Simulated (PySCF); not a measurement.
**SF2 (sulfur difluoride) at 6 levels**

Aim: a comparison of 6 runs (CAM-B3LYP/def2-TZVP, M06-L/def2-TZVP, PBE0/def2-TZVP, TPSS/def2-TZVP, r2SCAN/def2-TZVP, revPBE/def2-TZVP) of SF2 (sulfur difluoride). The job is set up through a Python script.

The calculation is run with PySCF 2.14.0.

2 further runs of the same task are left out: 2 set aside as unsound or not needed.

**Experimental background.**

Sulfur difluoride (SF$_2$), free molecule

Sulfur difluoride is a bent triatomic molecule with a singlet ground state, $\tilde{X}\,^1A_1$ [5]. The data below refer to the gas, except for one set of vibrational frequencies measured in a matrix.

Microwave spectroscopy gives an S–F bond length of $1.5921$ Å and an F–S–F angle of $98.20^\circ$, as compiled in a reference work [2]. A second compilation lists $158.8$ pm and $98^\circ$ [1]. The two lengths differ by about $0.4$ pm, while the angles agree to the nearest degree.

The electric dipole moment is tabulated as $3.50 \times 10^{-30}$ C m [3] and as $1.05$ D [4], which are the same value to the precision quoted.

For the vibrational fundamentals of the ground state, a compilation of gas-phase spectroscopy gives $840$ cm$^{-1}$ for the symmetric stretch $\nu_1$, $357$ cm$^{-1}$ for the bend $\nu_2$ and $809$ cm$^{-1}$ for the antisymmetric stretch $\nu_3$ [7]. Later high-resolution work on the gas places $\nu_3$ a few wavenumbers higher. Compiled values for the matrix-isolated molecule are $825.4$, $357.5$ and $799.2$ cm$^{-1}$ in the same order [6]. The matrix values of the two stretches are thus lower by about $15$ and $10$ cm$^{-1}$, whereas the bend is almost unchanged. Anharmonicity puts the observed stretching fundamentals below the corresponding harmonic frequencies, by roughly $10$ cm$^{-1}$.

Three $5p$ Rydberg states have been observed by mass-selective (3+1) resonance-enhanced multiphoton ionization of $^{32}$SF$_2$, made by a pulsed discharge through SF$_6$ and argon in a molecular beam [5]. Their 0–0 band origins, given as three-photon energies above the vibrationless level of the ground state, are $71837$ cm$^{-1}$ for $\tilde{K}(5p_1)$, $72134$ cm$^{-1}$ for $\tilde{L}(5p_2)$ and $72336$ cm$^{-1}$ for $\tilde{M}(5p_3)$ [5]. These are energies between vibrational levels, and neither vertical excitation energies nor maxima of one-photon absorption. The symmetric S–F stretch, read from the band intervals of each progression, is $915$ cm$^{-1}$ in $\tilde{K}$, $912$ cm$^{-1}$ in $\tilde{L}$ and $926$ cm$^{-1}$ in $\tilde{M}$ [5]. These three frequencies describe the excited states and are to be compared with calculations on those states, not on the ground state.

Sources

[1] a printed reference work, on bonding and geometry of period 3 fluorides
[2] a printed reference work, on gas-phase molecular structures of inorganic molecules
[3] a printed reference work, on dipole and quadrupole moments of gas molecules
[4] a printed reference work, on electric dipole moments of small molecules
[5] "Observation of the 5p Rydberg states of sulfur difluoride radical by resonance-enhanced multiphoton ionization spectroscopy" (2008, arXiv:0808.1200)
[6] a printed reference work, on vibrational frequencies of triatomic metal halide molecules
[7] a printed reference work, on vibrational frequencies of triatomic metal halides

The runs below aren't set against these values.

**1. Starting point**

SF2: 3 atoms, total charge 0, spin state singlet. As SMILES, `FSF`. Geometry: relaxed at PBE0-D4/def2-TZVP.

Bond lengths: F1–S2 1.590 Å, S2–F3 1.590 Å. Angles: F1–S2–F3 98.6°.

**2. A single-point energy at CAM-B3LYP/def2-TZVP (run 1)**

File run.py:

```python
from pyscf import gto, dft

molecule = gto.M(
    atom='''
F        0.440140       1.116450       0.365400
S       -0.601990       0.126530      -0.315250
F        0.161840      -1.242970      -0.050150
''',
    verbose=3,
    spin=0,
    max_memory=1860,
    basis='def2-tzvp',
)

mf = dft.RKS(molecule)
mf.xc = 'cam-b3lyp'
mf.conv_tol = 1e-10
mf.grids.level = 5
mf.kernel()
if not mf.converged:
    mf = mf.newton().run(mf.mo_coeff, mf.mo_occ)

etot = mf.e_tot
print(f'total energy: {etot:.8f} hartree')
```

Started as:

```bash
$ OMP_NUM_THREADS=1 python run.py
```

What it wrote:

```text
converged SCF energy = -597.899986717096
total energy: -597.89998672 hartree
```

It took 17 s on 1 thread of Arm Neoverse V1, shared host; peak memory 0.49 GiB.

**3. The energy at M06-L/def2-TZVP (run 2)**

File job.py:

```python
from pyscf import gto, dft

system = gto.M(
    atom='F 0.440140 1.116450 0.365400; S -0.601990 0.126530 -0.315250; F 0.161840 -1.242970 -0.050150',
    max_memory=1860,
    verbose=4,
    basis='def2-tzvp',
    charge=0,
)

mf = dft.RKS(system, xc='m06-l')
mf.conv_tol = 1e-10
mf.grids.level = 5
mf.kernel()
if not mf.converged:
    mf = mf.newton().run(mf.mo_coeff, mf.mo_occ)

energy = mf.e_tot
print(f'total energy: {energy:.8f} hartree')
```

Started as:

```bash
$ OMP_NUM_THREADS=1 python job.py
```

What it wrote:

```text
PySCF version 2.14.0

[INPUT] num. atoms = 3
[INPUT] num. electrons = 34
[INPUT] charge = 0
[INPUT] spin (= nelec alpha-beta = 2S) = 0
[INPUT] symmetry False subgroup None
[INPUT] Mole.unit = angstrom
[INPUT] Symbol           X                Y                Z      unit          X                Y                Z       unit  Magmom
[INPUT]  1 F      0.440140000000   1.116450000000   0.365400000000 AA    0.831744056466   2.109784731771   0.690505925916 Bohr   0.0
[INPUT]  2 S     -0.601990000000   0.126530000000  -0.315250000000 AA   -1.137596229727   0.239107046541  -0.595736160769 Bohr   0.0
[INPUT]  3 F      0.161840000000  -1.242970000000  -0.050150000000 AA    0.305833276000  -2.348872881051  -0.094769765147 Bohr   0.0

nuclear repulsion = 113.601141101391
number of shells = 35
number of NR pGTOs = 155
number of NR cGTOs = 99
basis = def2-tzvp
ecp = {}

******** <class 'pyscf.dft.rks.RKS'> ********
method = RKS
initial guess = minao
damping factor = 0
level_shift factor = 0
DIIS = <class 'pyscf.scf.diis.CDIIS'>
diis_start_cycle = 1
diis_space = 8
diis_damp = 0
SCF conv_tol = 1e-10
SCF conv_tol_grad = None
SCF max_cycles = 50
direct_scf = True
direct_scf_tol = 1e-13
XC library pyscf.dft.libxc version 7.0.0
    S. Lehtola, C. Steigemann, M. J.T. Oliveira, and M. A.L. Marques.,  SoftwareX 7, 1–5 (2018)
XC functionals = m06-l
    Y. Zhao and D. G. Truhlar.,  Theor. Chem. Acc. 120, 215 (2008)
radial grids:
    Treutler-Ahlrichs [JCP 102, 346 (1995); DOI:10.1063/1.469408] (M4) radial grids

becke partition: Becke, JCP 88, 2547 (1988); DOI:10.1063/1.454033
pruning grids: <function nwchem_prune>
grids dens level: 5
symmetrized grids: False
atomic radii adjust function: <function treutler_atomic_radii_adjust>
small_rho_cutoff = 0
Set gradient conv threshold to 1e-05
Initial guess from minao.
tot grids = 130808
init E= -598.242154242387
  HOMO = -0.23281895254577  LUMO = -0.0986999434536497  gap/eV = 3.64956
cycle= 1 E= -597.826245149649  delta_E= 0.416  |g|= 0.627  |ddm|= 1.71
  HOMO = -0.212122698891889  LUMO = -0.0965029123903789  gap/eV = 3.14617
cycle= 2 E= -597.621137921109  delta_E= 0.205  |g|= 1.27  |ddm|= 0.844
  HOMO = -0.211984936059388  LUMO = -0.0834152136501402  gap/eV = 3.49856
cycle= 3 E= -597.883264127352  delta_E= -0.262  |g|= 0.0748  |ddm|= 0.619
  HOMO = -0.213685018495568  LUMO = -0.0861124701877078  gap/eV = 3.47143
cycle= 4 E= -597.884373296644  delta_E= -0.00111  |g|= 0.0262  |ddm|= 0.0748
  HOMO = -0.215254886099224  LUMO = -0.0862436000108753  gap/eV = 3.51058
cycle= 5 E= -597.884525371492  delta_E= -0.000152  |g|= 0.00355  |ddm|= 0.0199
  HOMO = -0.214477722541758  LUMO = -0.0855753675323701  gap/eV = 3.50761
cycle= 6 E= -597.884528118185  delta_E= -2.75e-06  |g|= 0.000868  |ddm|= 0.00424
  HOMO = -0.214656862762048  LUMO = -0.0857636863923748  gap/eV = 3.50736
cycle= 7 E= -597.884528249372  delta_E= -1.31e-07  |g|= 0.000116  |ddm|= 0.000926
  HOMO = -0.214669663501482  LUMO = -0.0857670619938687  gap/eV = 3.50762
cycle= 8 E= -597.884528251496  delta_E= -2.12e-09  |g|= 3.2e-05  |ddm|= 8.17e-05
  HOMO = -0.214671050419525  LUMO = -0.0857684774829908  gap/eV = 3.50762
cycle= 9 E= -597.884528251531  delta_E= -3.55e-11  |g|= 2.94e-05  |ddm|= 2.84e-05
  HOMO = -0.214671521862883  LUMO = -0.085768927775534  gap/eV = 3.50762
cycle= 10 E= -597.884528251677  delta_E= -1.45e-10  |g|= 2.02e-06  |ddm|= 1.49e-05
  HOMO = -0.214671483337781  LUMO = -0.0857688042641733  gap/eV = 3.50762
cycle= 11 E= -597.884528251675  delta_E= 1.36e-12  |g|= 2.76e-07  |ddm|= 1.43e-06
  HOMO = -0.214671607385291  LUMO = -0.0857689264677576  gap/eV = 3.50762
Extra cycle  E= -597.884528251674  delta_E= 1.14e-12  |g|= 1.85e-07  |ddm|= 4.95e-07
converged SCF energy = -597.884528251674
total energy: -597.88452825 hartree
```

Wall time 23 s (1 thread of Arm Neoverse V1, shared host); peak memory 0.52 GiB.

Runs 3 to 4 aren't shown in full; the table further down has their settings and results.

**4. The energy at r2SCAN/def2-TZVP (run 5)**

File calc.py:

```python
from pyscf import gto, dft

system = gto.M(
    atom='''
F        0.440140       1.116450       0.365400
S       -0.601990       0.126530      -0.315250
F        0.161840      -1.242970      -0.050150
''',
    verbose=3,
    basis='def2-tzvp',
    max_memory=1860,
)

mf = dft.RKS(system, xc='r2scan')
mf.grids.level = 5
mf.conv_tol = 1e-10
mf.kernel()
if not mf.converged:
    mf = mf.newton().run(mf.mo_coeff, mf.mo_occ)

etot = mf.e_tot
print('E(%s) = %.9f' % ('R2SCAN', etot))
```

Started as:

```bash
$ OMP_NUM_THREADS=1 python calc.py
```

What it wrote:

```text
converged SCF energy = -597.8195788477
E(R2SCAN) = -597.819578848
```

Run time: 21 s. Hardware: 1 thread of Arm Neoverse V1, shared host; peak memory 0.52 GiB.

**5. A single-point energy at revPBE/def2-TZVP (run 6)**

File calc.py:

```python
# sulfur difluoride
from pyscf import gto, dft

molecule = gto.M(
    atom='F 0.440140 1.116450 0.365400; S -0.601990 0.126530 -0.315250; F 0.161840 -1.242970 -0.050150',
    basis='def2-tzvp',
    spin=0,
    max_memory=1860,
    verbose=4,
)

mf = dft.RKS(molecule, xc='revpbe')
mf.grids.level = 5
mf.conv_tol = 1e-10
mf.kernel()
if not mf.converged:
    mf = mf.newton().run(mf.mo_coeff, mf.mo_occ)

etot = mf.e_tot
print('Final energy', etot)
```

Started as:

```bash
$ OMP_NUM_THREADS=1 python calc.py
```

What it wrote:

```text
PySCF version 2.14.0

[INPUT] num. atoms = 3
[INPUT] num. electrons = 34
[INPUT] charge = 0
[INPUT] spin (= nelec alpha-beta = 2S) = 0
[INPUT] symmetry False subgroup None
[INPUT] Mole.unit = angstrom
[INPUT] Symbol           X                Y                Z      unit          X                Y                Z       unit  Magmom
[INPUT]  1 F      0.440140000000   1.116450000000   0.365400000000 AA    0.831744056466   2.109784731771   0.690505925916 Bohr   0.0
[INPUT]  2 S     -0.601990000000   0.126530000000  -0.315250000000 AA   -1.137596229727   0.239107046541  -0.595736160769 Bohr   0.0
[INPUT]  3 F      0.161840000000  -1.242970000000  -0.050150000000 AA    0.305833276000  -2.348872881051  -0.094769765147 Bohr   0.0

nuclear repulsion = 113.601141101391
number of shells = 35
number of NR pGTOs = 155
number of NR cGTOs = 99
basis = def2-tzvp
ecp = {}

******** <class 'pyscf.dft.rks.RKS'> ********
method = RKS
initial guess = minao
damping factor = 0
level_shift factor = 0
DIIS = <class 'pyscf.scf.diis.CDIIS'>
diis_start_cycle = 1
diis_space = 8
diis_damp = 0
SCF conv_tol = 1e-10
SCF conv_tol_grad = None
SCF max_cycles = 50
direct_scf = True
direct_scf_tol = 1e-13
XC library pyscf.dft.libxc version 7.0.0
    S. Lehtola, C. Steigemann, M. J.T. Oliveira, and M. A.L. Marques.,  SoftwareX 7, 1–5 (2018)
XC functionals = revpbe
    Y. Zhang and W. Yang.,  Phys. Rev. Lett. 80, 890 (1998)
    J. P. Perdew, K. Burke, and M. Ernzerhof.,  Phys. Rev. Lett. 77, 3865 (1996)
    J. P. Perdew, K. Burke, and M. Ernzerhof.,  Phys. Rev. Lett. 78, 1396 (1997)
radial grids:
    Treutler-Ahlrichs [JCP 102, 346 (1995); DOI:10.1063/1.469408] (M4) radial grids

becke partition: Becke, JCP 88, 2547 (1988); DOI:10.1063/1.454033
pruning grids: <function nwchem_prune>
grids dens level: 5
symmetrized grids: False
atomic radii adjust function: <function treutler_atomic_radii_adjust>
small_rho_cutoff = 0
Set gradient conv threshold to 1e-05
Initial guess from minao.
tot grids = 130808
init E= -598.160159643734
  HOMO = -0.221697891939939  LUMO = -0.0966226951528248  gap/eV = 3.40347
cycle= 1 E= -597.735710019211  delta_E= 0.424  |g|= 0.62  |ddm|=  1.7
  HOMO = -0.197346552775883  LUMO = -0.101111333101378  gap/eV = 2.61869
cycle= 2 E= -597.447054608759  delta_E= 0.289  |g|= 1.47  |ddm|= 0.92
  HOMO = -0.201848187046444  LUMO = -0.0935855403686321  gap/eV = 2.94598
cycle= 3 E= -597.79237300844  delta_E= -0.345  |g|= 0.0743  |ddm|= 0.701
  HOMO = -0.204782913595395  LUMO = -0.0976700303790134  gap/eV = 2.91469
cycle= 4 E= -597.793504400226  delta_E= -0.00113  |g|= 0.0301  |ddm|= 0.0866
  HOMO = -0.206368955109333  LUMO = -0.0978218551015884  gap/eV = 2.95372
cycle= 5 E= -597.793710937272  delta_E= -0.000207  |g|= 0.00532  |ddm|= 0.0241
  HOMO = -0.205473663719268  LUMO = -0.0970828332671741  gap/eV = 2.94946
cycle= 6 E= -597.79371707843  delta_E= -6.14e-06  |g|= 0.000992  |ddm|= 0.00567
  HOMO = -0.205600134922342  LUMO = -0.0972277960759339  gap/eV = 2.94896
cycle= 7 E= -597.793717207903  delta_E= -1.29e-07  |g|= 0.000129  |ddm|= 0.000863
  HOMO = -0.205603936643278  LUMO = -0.0972286157415978  gap/eV = 2.94904
cycle= 8 E= -597.793717210907  delta_E= -3e-09  |g|= 5.03e-05  |ddm|= 9e-05
  HOMO = -0.205604069863952  LUMO = -0.0972288925250834  gap/eV = 2.94904
cycle= 9 E= -597.793717211252  delta_E= -3.46e-10  |g|= 2.05e-05  |ddm|= 3.29e-05
  HOMO = -0.205604150158784  LUMO = -0.0972291183679875  gap/eV = 2.94903
cycle= 10 E= -597.793717211321  delta_E= -6.84e-11  |g|= 1.99e-06  |ddm|= 1.01e-05
  HOMO = -0.205603823447056  LUMO = -0.0972287086177592  gap/eV = 2.94904
Extra cycle  E= -597.793717211321  delta_E= -4.55e-13  |g|= 3.37e-06  |ddm|= 2.57e-06
converged SCF energy = -597.793717211321
Final energy -597.7937172113213
```

It took 9.9 s on 1 thread of Arm Neoverse V1, shared host; peak memory 0.49 GiB.

**6. The series**

```
run                level  energy (Eh)  dipole moment (D)  HOMO energy (eV)  LUMO energy (eV)  wall time
  1  CAM-B3LYP/def2-TZVP  -597.899987               1.19             -8.66             -0.46       17 s
  2      M06-L/def2-TZVP  -597.884528               0.92             -5.84             -2.33       23 s
  3       PBE0/def2-TZVP  -597.600952               1.06             -7.18             -1.65      9.6 s
  4       TPSS/def2-TZVP  -597.968253               0.92             -5.82             -2.61       22 s
  5     r2SCAN/def2-TZVP  -597.819579               0.93             -5.96             -2.54       21 s
  6     revPBE/def2-TZVP  -597.793717               0.88             -5.59             -2.65      9.9 s
```

**7. Outcome**

| quantity | value |
| --- | --- |
| run 6: total energy | -597.79372 Eh |
| run 6: dipole moment | 0.88 D |
| run 6: HOMO energy | -5.59 eV |
| run 6: LUMO energy | -2.65 eV |
| run 6: HOMO–LUMO gap | 2.95 eV |

**Reading.** The dipole moment (its size) runs from 0.88 D (revPBE/def2-TZVP) to 1.19 D (CAM-B3LYP/def2-TZVP). The HOMO–LUMO gap runs from 2.95 eV (revPBE/def2-TZVP) to 8.20 eV (CAM-B3LYP/def2-TZVP). Totals of different functionals can't be ranked against each other. All runs together took 1.7 min, the longest 23 s.
